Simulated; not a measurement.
**CH2F2 (SMILES FCF): functionals against CCSD(T) at one geometry**

How do the functionals fare away from a minimum? The structure is a structure displaced at random from a GFN2-xTB minimum.

Method: single points in def2-TZVPP; program: unnamed code, Gaussian basis.

Cores are frozen in the correlated methods.

## 1. The starting structure

SMILES `FCF`, 5 atoms, charge 0, spin multiplicity 1.

Atoms are counted from 1 here; the program's logs count them from 0.

Bond lengths: F1–C2 1.318 Å, C2–F3 1.352 Å, C2–H4 1.259 Å, C2–H5 1.075 Å. Angles: F1–C2–F3 106.5°, F1–C2–H4 103.1°, F1–C2–H5 108.5°, F3–C2–H4 105.4°, F3–C2–H5 114.8°, H4–C2–H5 117.4°.

As a file:

```
F    -1.0299    0.1901    0.6861
C     0.0314    0.0574   -0.0840
F     1.0743   -0.1929    0.7399
H    -0.1865   -1.0262   -0.6871
H     0.1328    0.9449   -0.6819
```

## 2. CCSD(T)/def2-TZVPP

The input, run/in.yaml:

```yaml
crystal:
  periodic: [false, false, false]
  atoms:
    - {symbol: F, position_ang: [-1.029900, 0.190100, 0.686100]}
    - {symbol: C, position_ang: [0.031400, 0.057400, -0.084000]}
    - {symbol: F, position_ang: [1.074300, -0.192900, 0.739900]}
    - {symbol: H, position_ang: [-0.186500, -1.026200, -0.687100]}
    - {symbol: H, position_ang: [0.132800, 0.944900, -0.681900]}
basis:
  gaussian: {orbitals: def2-TZVPP}
correlation: {method: ccsd_t}
output: {forces: true}
```

No record of the launch command was kept for these runs.

## 3. PBE0-D4/def2-TZVPP

Changes to run/in.yaml since step 2:

```diff
@@ -10,3 +10,3 @@
   gaussian: {orbitals: def2-TZVPP}
-correlation: {method: ccsd_t}
-output: {forces: true}
+hamiltonian: {xc: pbe0, dispersion: d4}
+output: {forces: true, orbitals: {seedname: orbitals}}
```

## 4. wB97M-V/def2-TZVPP

Changes to run/in.yaml since step 3:

```diff
@@ -10,3 +10,3 @@
   gaussian: {orbitals: def2-TZVPP}
-hamiltonian: {xc: pbe0, dispersion: d4}
-output: {forces: true, orbitals: {seedname: orbitals}}
+hamiltonian: {xc: {name: wB97M-V}}
+output: {forces: true}
```

## 5. r2SCAN-D4/def2-TZVPP

Changes to run/in.yaml since step 4:

```diff
@@ -10,3 +10,3 @@
   gaussian: {orbitals: def2-TZVPP}
-hamiltonian: {xc: {name: wB97M-V}}
+hamiltonian: {xc: r2scan, dispersion: d4}
 output: {forces: true}
```

## 6. PBE-D4/def2-TZVPP

Changes to run/in.yaml since step 5:

```diff
@@ -10,3 +10,3 @@
   gaussian: {orbitals: def2-TZVPP}
-hamiltonian: {xc: r2scan, dispersion: d4}
+hamiltonian: {xc: pbe, dispersion: d4}
 output: {forces: true}
```

## 7. BHLYP-D4/def2-TZVPP

Changes to run/in.yaml since step 6:

```diff
@@ -10,3 +10,3 @@
   gaussian: {orbitals: def2-TZVPP}
-hamiltonian: {xc: pbe, dispersion: d4}
+hamiltonian: {xc: {name: BHLYP}, dispersion: d4}
 output: {forces: true}
```

## 8. CAM-B3LYP-D4/def2-TZVPP

Changes to run/in.yaml since step 7:

```diff
@@ -10,3 +10,3 @@
   gaussian: {orbitals: def2-TZVPP}
-hamiltonian: {xc: {name: BHLYP}, dispersion: d4}
+hamiltonian: {xc: {name: CAM-B3LYP}, dispersion: d4}
 output: {forces: true}
```

(Steps that only read results are left out.)

Q: Predict the outcome of this session. Wanted: energy less free atoms, CCSD(T)/def2-TZVPP; RMS force component; RMS force error; HOMO and LUMO, PBE0-D4; T1 diagnostic.

As calculated:

| quantity | value |
| --- | --- |
| energy less free atoms, CCSD(T)/def2-TZVPP | -1737.4 kJ/mol |
| RMS force component | 1.601 to 1.652 eV/Å over the methods |
| RMS force error | PBE0-D4 0.133, wB97M-V 0.024, r2SCAN-D4 0.078, PBE-D4 0.269, BHLYP-D4 0.281, CAM-B3LYP-D4 0.051 eV/Å |
| HOMO and LUMO, PBE0-D4 | -9.53 and 1.25 eV |
| T1 diagnostic | 0.011 |

Against CCSD(T) the functionals' energies less atoms differ by -110.8 to +46.1 kJ/mol, PBE-D4 by -110.8 kJ/mol. A larger basis would deepen the CCSD(T) value, while the functionals are nearly converged already, so the order here is not reliable. For forces wB97M-V does best and BHLYP-D4 worst. Frozen-core CCSD(T) forces in triple zeta carry basis errors of their own, and this is one geometry, so small gaps rank nothing.

**Sources of the measured values.**

Difluoromethane is a near-prolate asymmetric top, and its rotational constants are A = 1.639, B = 0.354 and C = 0.309 cm⁻¹ [4]. Compiled values of the gas-phase electric dipole moment are 1.97 D [8], 1.978 D [9] and 6.54 × 10⁻³⁰ C m [7]; the last is an older value and, once converted, slightly below the other two.

Three ground-state vibrational wavenumbers come from an older compilation: 1508 cm⁻¹ for the CH₂ deformation ν₂, 1079 cm⁻¹ for the C–F stretch ν₃ and 532 cm⁻¹ for the CF₂ deformation ν₄ [12]. The ν₃ value is unusual, since this fundamental is normally placed near 1110 cm⁻¹.

The standard enthalpy of formation of the gas is given as −452.2 kJ/mol [5] and −452.3 kJ/mol [6]. An older compiled value, −106.3 kcal/mol [2], is less negative by about 7 kJ/mol. The atomization enthalpy of 420.1 kcal/mol [2] probably rests on that older value and would then be slightly too low. A static calculation leaves out the zero-point energy, roughly 20 kcal/mol, and so gives a larger atomization energy than the measured enthalpy.

The first ionisation energy is 12.71 eV [10]. Dissociative photoionization to CHF₂⁺ and a hydrogen atom has a 0 K onset of 13.060 ± 0.015 eV [1]. The C 1s binding energy, from X-ray photoelectron spectroscopy of the gas, is 296.4 ± 0.2 eV [3].

In the vacuum-ultraviolet absorption spectrum, the first band is centred on 9.28 eV, a value quoted from earlier work that compared absorption with fluorescence [11]. The second band, recorded with synchrotron radiation on commercial gas at room temperature, is most intense at 10.285 eV, above its apparent onset; it is assigned to a Rydberg state with n = 3, whereas the first band is described as largely valence in character [11]. In a reanalysed earlier spectrum, a peak at 11.732 eV is assigned, with the help of a calculation, to the 3¹B₁ valence state, which accounts for some of the peaks in the third band but not for its whole range [11]. The most intense band of the spectrum, also from earlier data, is about 2 eV wide with a broad maximum near 15.7 eV; it overlaps the band before it and is held to contain both valence and Rydberg states, so the maximum is not the energy of a single transition [11].

Sources

[1] a printed reference work, on dissociative photoionization thermochemistry of fluorinated ethenes
[2] a printed reference work, on atomization energies and formation heats of organic molecules
[3] a printed reference work, on core-level binding energies of small gas molecules
[4] a printed reference work, on rotational constants, vibrational frequencies and rotation barriers of molecules
[5] a printed reference work, on standard thermodynamic properties of carbon compounds
[6] a printed reference work, on standard thermodynamic properties of chemical substances
[7] a printed reference work, on molecular polarisabilities and hyperpolarisabilities of small molecules
[8] a printed reference work, on gas-phase electric dipole moments of small molecules
[9] a printed reference work, on electric dipole moments of small molecules
[10] a printed reference work, on gas-phase proton affinities and ionisation energies
[11] "The valence and Rydberg states of difluoromethane: A combined experimental vacuum ultraviolet spectrum absorption and theoretical study by ab initio configuration interaction and density functional computations" (2023, arXiv:2307.13354)
[12] a printed reference work, on photoelectron spectra of fluoromethanes and halogenated ethane

Wall time of the runs with 5 atoms in the input: PBE-D4/def2-TZVPP, 0.55 s; BHLYP-D4/def2-TZVPP, 0.65 s; PBE0-D4/def2-TZVPP, 0.65 s; CAM-B3LYP-D4/def2-TZVPP, 0.75 s; r2SCAN-D4/def2-TZVPP, 1.1 s; wB97M-V/def2-TZVPP, 1.9 s; CCSD(T)/def2-TZVPP, 22 s. They ran on 4 threads (processor not recorded). Each time covers all that its run computed. The program was a development build.
